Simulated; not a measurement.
# ZrC: a relaxation

Aim: for ZrC, relax the bulk.

Method: DFT PBE+D3(BJ), scalar-relativistic, plane waves, PAW.

1 further run of the same task is left out (set aside as unsound or not needed).

**1. The system as given**

The structure is cubic, space group Fm-3m (No. 225). The conventional cell has a = 4.700 Å, b = 4.700 Å, c = 4.700 Å, α = 90.00°, β = 90.00°, γ = 90.00°. Zr (site symmetry m-3m) has 6 C at 2.35 Å as nearest neighbours. C (site symmetry m-3m) is surrounded by 6 Zr at 2.35 Å.

Coordinates:

```xyz
2
Lattice="0.0000 2.3502 2.3502 2.3502 0.0000 2.3502 2.3502 2.3502 0.0000" Properties=species:S:1:pos:R:3 pbc="T T T"
Zr    2.3502    2.3502    2.3502
C     0.0000    0.0000    0.0000
```

The structure comes from the Crystallography Open Database.

(A quick probe on a coarse mesh, which set the mesh and smearing, is not shown.)

**3. The relaxation**

File input.yaml:

```yaml
crystal:
  lattice:
    - [0.0, 2.35021, 2.35021]
    - [2.35021, 0.0, 2.35021]
    - [2.35021, 2.35021, 0.0]
  atoms:
    - { symbol: Zr, position: [0.5, 0.5, 0.5] }
    - { symbol: C, position: [0.0, 0.0, 0.0] }
basis:
  ecutwfc: 420
kpoints:
  mp_grid: { grid: [16, 16, 16] }
hamiltonian:
  xc: pbe
  dispersion: d3bj
scf:
  occupations: { method: gaussian, width: 0.1 }
output:
  forces: true
  stress: true
  eigenvalues: true
relax:
  adjacent_minimum: "off"
  f_tol: 0.005
  max_steps: 80
  cell: { stress_tol: 0.05 }
```

The run is started by

```
$ dft run input.yaml --threads 4 --pin off --max-ram 10240MiB --backend cpu --events-out ev --progress --plain --runs-dir out
```

**Question.** What will these runs give? Wanted: bulk: relaxed cell; bulk: volume.

As calculated:

| quantity | value |
| --- | --- |
| bulk: relaxed cell (conventional) | a = 4.673 Å, b = 4.673 Å, c = 4.673 Å, α = 90.00°, β = 90.00°, γ = 90.00° |
| bulk: space group (0.01 Å) | Fm-3m (No. 225) |
| bulk: volume | 12.76 Å³/atom |

What this shows: The bulk cell shrank by 1.7 % in volume on relaxing. The start is a reported cell, which holds thermal expansion that this zero-temperature run lacks. A measured lattice constant a of ZrC is 4.698 Å (a printed reference work, monograph); the calculated 4.673 Å misses it by -0.5 %. That is the cell relaxed with PBE+D3(BJ), without thermal expansion or zero-point motion.

**Sources of the measured values.**

A printed reference work, monograph reports, for a bulk crystal of ZrC: lattice constant a 4.698 Å.

Wall-clock times: PBE+D3(BJ) single point (2 atoms), 0.72 s; PBE+D3(BJ) cell relaxation (2 atoms), 3.3 s; PBE+D3(BJ) relaxation (24 atoms), 43 s. They ran on 4 threads of Arm Neoverse V2. The times give a sense of scale, and aren't a controlled comparison. The hosts were shared, so the times are rough. The program was a development build.
